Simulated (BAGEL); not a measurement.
# FCI/STO-3G (density fitting with cc-pvqz-jkfit) run of NO2 (nitrogen dioxide)

Aim: the vertical doublet–quartet gap of NO2 (nitrogen dioxide) at FCI/STO-3G (density fitting with cc-pvqz-jkfit), from 2 runs. 

The results are computed with BAGEL 1.2.2.

3 further runs of the same task are left out: 2 that didn't finish, 1 set aside as unsound or not needed.

**Experimental background.**

Nitrogen dioxide is a bent molecule. In the gas phase, a compiled structure gives an N–O bond length of 1.188 ± 0.005 Å and an O–N–O angle of 134.10 ± 0.25° [4].

Its compiled enthalpy of formation from the elements, for the ideal gas at 0 K, is 8.59 ± 0.2 kcal/mol [1]. At 298 K, reference works give 34.23 ± 0.5 kJ/mol [2] and 7.93 kcal/mol [3]. The second of these is about 33 kJ/mol, so the two differ by roughly 1 kJ/mol, more than the uncertainty attached to the first. The molar heat capacity of the gas at constant volume is listed as 6.9 cal/(mol K) at room temperature [8].

The first adiabatic ionisation energy is 9.586 ± 0.002 eV [6] and the electron affinity 2.273 eV [7], both compiled values. The gas-phase proton affinity is tabulated as 591.0 kJ/mol [5]. For the oxygen 1s level, a compilation of gas-phase photoelectron data gives a binding energy of 541.3 eV [11].

The permanent electric dipole moment is listed as 0.316 × 10⁻¹⁸ esu cm, and the mean polarisability volume as 30.2 × 10⁻²⁵ cm³ [9].

In the near infrared, the ν₁+3ν₃ combination band of the main isotopologue, ¹⁶O¹⁴N¹⁶O, is centred at 5984.7 cm⁻¹, a value quoted from earlier work [10]. The same band of ¹⁸O¹⁴N¹⁸O was first observed at 5854 cm⁻¹, with a Fourier-transform spectrometer coupled to an optical cavity that lengthens the absorption path [10]. That measurement was made at room temperature on a gas mixture at a total pressure of 8.2 mbar, prepared by oxygen exchange between NO₂ and H₂¹⁸O [10]. Replacing both oxygen atoms thus lowers the band centre by about 131 cm⁻¹. Because of anharmonicity, both centres lie below the corresponding sums of harmonic wavenumbers.

Sources

[1] a printed reference work, on enthalpies of formation of small gas molecules
[2] a printed reference work, on thermodynamic properties of minerals and nitrogen compounds
[3] a printed reference work, on thermochemical properties of nickel, niobium and nitrogen compounds
[4] a printed reference work, on bond lengths and angles of inorganic molecules
[5] a printed reference work, on gas-phase proton affinities and ionisation energies
[6] a printed reference work, on ionisation energies of gas-phase atoms and small molecules
[7] a printed reference work, on electron affinities and ionization of atoms and molecules
[8] a printed reference work, on kinetic theory and specific heats of gases
[9] a printed reference work, on physical properties of adsorbate gases and vapors
[10] "Experimental observation of the ν1+3ν3 combination bands of 16O14N18O and 18O14N18O in the near infrared spectral region" (2024, doi:10.1016/j.heliyon.2024.e24853)
[11] a printed reference work, on core-level binding energies from photoelectron spectroscopy

The runs below aren't set against these values.

## (1) Starting point

NO2: 3 atoms, total charge 0, spin state doublet. SMILES: `[O]N=O`. Geometry: relaxed at PBE0-D4/def2-TZVP.

Bond lengths: O1–N2 1.183 Å, N2–O3 1.183 Å. Angles: O1–N2–O3 134.8°.

## (2) A single-point energy at FCI/STO-3G (density fitting with cc-pvqz-jkfit)

Contents of input.json:

```json
{ "bagel" : [

{
  "title" : "molecule",
  "basis" : "sto-3g",
  "df_basis" : "cc-pvqz-jkfit",
  "angstrom" : "true",
  "geometry" : [
    { "atom" : "O", "xyz" : [       0.209760,      -1.082190,       0.000620 ] },
    { "atom" : "N", "xyz" : [      -0.265470,      -0.009110,      -0.145890 ] },
    { "atom" : "O", "xyz" : [       0.055690,       1.091300,       0.145270 ] }
  ]
},

{
  "title" : "hf",
  "charge" : 1
},

{
  "title" : "fci",
  "nstate" : 1,
  "ncore" : 3,
  "nspin" : 1
}

]}
```

Command:

```bash
$ BAGEL_NUM_THREADS=1 BAGEL input.json > input.out
```

The program printed:

```text
* using 1 threads per process

  ===============================================================
  ===============================================================

  *** Geometry ***

  { "atom" : "O", "xyz" : [      0.396389,     -2.045043,      0.001172 ] },
  { "atom" : "N", "xyz" : [     -0.501666,     -0.017215,     -0.275692 ] },
  { "atom" : "O", "xyz" : [      0.105239,      2.062258,      0.274521 ] },

  Number of auxiliary basis functions:      318

  Since a DF basis is specified, we compute 2- and 3-index integrals:
    o Being stored without compression. Storage requirement is 0.001 GB

  Number of basis functions:       15
  Number of electrons      :       23

    * METHOD: MOLECULE                             0.05

  *** RHF ***

  === Nuclear Repulsion ===
    65.6205621695

      * DIIS with orbital gradients will be used.

  === RHF iteration (sto-3g) ===
      0       -200.74441255          0.06168942           0.00
      1       -200.83139612          0.04532265           0.00
      2       -200.91500419          0.00171564           0.00
      3       -200.91540130          0.00050586           0.00
      4       -200.91543586          0.00011546           0.00
      5       -200.91543742          0.00001698           0.00
      6       -200.91543745          0.00001580           0.00
      7       -200.91543746          0.00000711           0.00
      8       -200.91543746          0.00000207           0.00
      9       -200.91543746          0.00000070           0.00
     10       -200.91543746          0.00000016           0.00
     11       -200.91543746          0.00000006           0.00
     12       -200.91543746          0.00000003           0.00
     13       -200.91543746          0.00000002           0.00
     14       -200.91543746          0.00000002           0.00
     15       -200.91543746          0.00000002           0.00
     16       -200.91543746          0.00000001           0.00
     17       -200.91543746          0.00000001           0.00
    * SCF iteration converged.

    * Permanent dipole moment:
           (    0.192767,     0.006617,     0.105939) a.u.

    * METHOD: HF                                   0.06

  ---------------------------
        FCI calculation
  ---------------------------

  Performs exactly the same way as Knowles & Handy 1984 CPL

  o alpha-beta strings
      length:           715
  o size of the space
      determinant space:  108900
      spin-adapted space: 56628

  o single displacement lists (alpha)
      length:          7920
  o single displacement lists (beta)
      length:         19800

     guess   0:   closed 11111111....         open ........1...

  === FCI iteration ===

      0  0      -201.25593606     2.01e-03      0.16
      1  0      -201.42738837     1.12e-03      0.16
      2  0      -201.47162065     5.46e-04      0.16
      3  0      -201.48011960     2.81e-04      0.16
      4  0      -201.48255281     1.33e-04      0.16
      5  0      -201.48315184     6.94e-05      0.16
      6  0      -201.48327776     3.90e-05      0.16
      7  0      -201.48331232     1.85e-05      0.16
      8  0      -201.48332145     8.14e-06      0.16
      9  0      -201.48332335     3.85e-06      0.16
     10  0      -201.48332378     1.83e-06      0.16
     11  0      -201.48332388     9.25e-07      0.16
     12  0      -201.48332390     5.18e-07      0.16
     13  0      -201.48332391     2.42e-07      0.16
     14  0      -201.48332391     1.07e-07      0.16
     15  0      -201.48332391     4.87e-08      0.16
     16  0      -201.48332391     2.12e-08      0.16
     17  0      -201.48332391     9.19e-09      0.16
     18  0      -201.48332391     4.69e-09      0.16
     19  0      -201.48332391     2.35e-09      0.16
    ** throwing out 1 trial vectors **
     20  0      -201.48332391     1.32e-09      0.16
    ** throwing out 1 trial vectors **
     21  0      -201.48332391     6.38e-10      0.16
    ** throwing out 1 trial vectors **
     22  0      -201.48332391     2.99e-10      0.16
    ** throwing out 1 trial vectors **
     23  0      -201.48332391     1.40e-10      0.16
    ** throwing out 1 trial vectors **
     24  0 *    -201.48332391     6.83e-11      0.15

     * ci vector, state   0, <S^2> = 0.7500
       22222222a...    -0.9206048211
       222222.2a2..    -0.1601812114
       222222ba2a..    -0.1357355647
       222222aa2b..     0.1083769890
       222.2222a2..    -0.0763247176
       222b2222aa..    -0.0603504732
       22222222..a.     0.0563251050
       222ba2222a..    -0.0527168759

    * METHOD: FCI                                  4.03

  ===============================================================
```

It took 4.5 s on 1 thread of Arm Neoverse V1, shared host; peak memory 0.21 GiB.

## (3) The quartet

Contents of calc.json:

```json
{ "bagel" : [

{
  "title" : "molecule",
  "basis" : "sto-3g",
  "df_basis" : "cc-pvqz-jkfit",
  "angstrom" : true,
  "geometry" : [
    { "atom" : "O", "xyz" : [       0.209760,      -1.082190,       0.000620 ] },
    { "atom" : "N", "xyz" : [      -0.265470,      -0.009110,      -0.145890 ] },
    { "atom" : "O", "xyz" : [       0.055690,       1.091300,       0.145270 ] }
  ]
},

{ "title" : "hf", "charge" : 1 },

{ "title" : "fci", "nstate" : 1, "ncore" : 3, "nspin" : 3 }

]}
```

Command:

```bash
$ BAGEL_NUM_THREADS=1 BAGEL calc.json > calc.out
```

The program printed:

```text
* using 1 threads per process

  ===============================================================
  ===============================================================

  *** Geometry ***

  { "atom" : "O", "xyz" : [      0.396389,     -2.045043,      0.001172 ] },
  { "atom" : "N", "xyz" : [     -0.501666,     -0.017215,     -0.275692 ] },
  { "atom" : "O", "xyz" : [      0.105239,      2.062258,      0.274521 ] },

  Number of auxiliary basis functions:      318

  Since a DF basis is specified, we compute 2- and 3-index integrals:
    o Being stored without compression. Storage requirement is 0.001 GB

  Number of basis functions:       15
  Number of electrons      :       23

    * METHOD: MOLECULE                             0.05

  *** RHF ***

  === Nuclear Repulsion ===
    65.6205621695

      * DIIS with orbital gradients will be used.

  === RHF iteration (sto-3g) ===
      0       -200.74441255          0.06168942           0.00
      1       -200.83139612          0.04532265           0.00
      2       -200.91500419          0.00171564           0.00
      3       -200.91540130          0.00050586           0.00
      4       -200.91543586          0.00011546           0.00
      5       -200.91543742          0.00001698           0.00
      6       -200.91543745          0.00001580           0.00
      7       -200.91543746          0.00000711           0.00
      8       -200.91543746          0.00000207           0.00
      9       -200.91543746          0.00000070           0.00
     10       -200.91543746          0.00000016           0.00
     11       -200.91543746          0.00000006           0.00
     12       -200.91543746          0.00000003           0.00
     13       -200.91543746          0.00000002           0.00
     14       -200.91543746          0.00000002           0.00
     15       -200.91543746          0.00000002           0.00
     16       -200.91543746          0.00000001           0.00
     17       -200.91543746          0.00000001           0.00
    * SCF iteration converged.

    * Permanent dipole moment:
           (    0.192767,     0.006617,     0.105939) a.u.

    * METHOD: HF                                   0.06

  ---------------------------
        FCI calculation
  ---------------------------

  Performs exactly the same way as Knowles & Handy 1984 CPL

  o alpha-beta strings
      length:           858
  o size of the space
      determinant space:  52272
      spin-adapted space: 41184

  o single displacement lists (alpha)
      length:          1980
  o single displacement lists (beta)
      length:         33264

     guess   0:   closed 1111111.....         open .......111..

  === FCI iteration ===

      0  0      -201.15036417     2.56e-03      0.08
      1  0      -201.29963188     1.17e-03      0.08
      2  0      -201.32240462     5.44e-04      0.08
      3  0      -201.32680583     2.47e-04      0.08
      4  0      -201.32769397     1.10e-04      0.08
      5  0      -201.32792250     5.13e-05      0.08
      6  0      -201.32797399     2.56e-05      0.07
      7  0      -201.32798420     1.23e-05      0.07
      8  0      -201.32798661     5.64e-06      0.07
      9  0      -201.32798711     2.61e-06      0.07
     10  0      -201.32798721     1.14e-06      0.08
     11  0      -201.32798723     4.65e-07      0.07
     12  0      -201.32798724     2.24e-07      0.08
     13  0      -201.32798724     9.43e-08      0.08
     14  0      -201.32798724     3.64e-08      0.08
     15  0      -201.32798724     1.49e-08      0.08
     16  0      -201.32798724     6.29e-09      0.07
     17  0      -201.32798724     2.91e-09      0.08
     18  0      -201.32798724     1.37e-09      0.08
     19  0      -201.32798724     5.97e-10      0.08
    ** throwing out 1 trial vectors **
     20  0      -201.32798724     2.70e-10      0.08
    ** throwing out 1 trial vectors **
     21  0      -201.32798724     1.25e-10      0.08
    ** throwing out 1 trial vectors **
     22  0 *    -201.32798724     4.89e-11      0.07

     * ci vector, state   0, <S^2> = 3.7500
       2222222aaa..     0.9417342350
       2222a2a2a2..     0.1346763421
       222a222aa2..    -0.0950586442
       22a2222a2a..     0.0946687890
       22222a2aaa.b    -0.0741839021
       22222b2aaa.a     0.0724126658
       222aa22a22..    -0.0721102083
       2222222a.aa.     0.0646226895
       2222222.aa.a    -0.0521894073

    * METHOD: FCI                                  1.77

  ===============================================================
```

It took 2 s on 1 thread of Arm Neoverse V1, shared host.

## (4) Outcome

At FCI/STO-3G (density fitting with cc-pvqz-jkfit), 3 core orbitals frozen:

| quantity | value |
| --- | --- |
| doublet: total energy | -201.48332 Eh |
| quartet: total energy | -201.32799 Eh |
| vertical energy of the quartet above the doublet | 4.227 eV |

At this shape the quartet lies 4.23 eV (97 kcal/mol) above the doublet. In a minimal basis such a difference can be off by several eV, whatever the method.
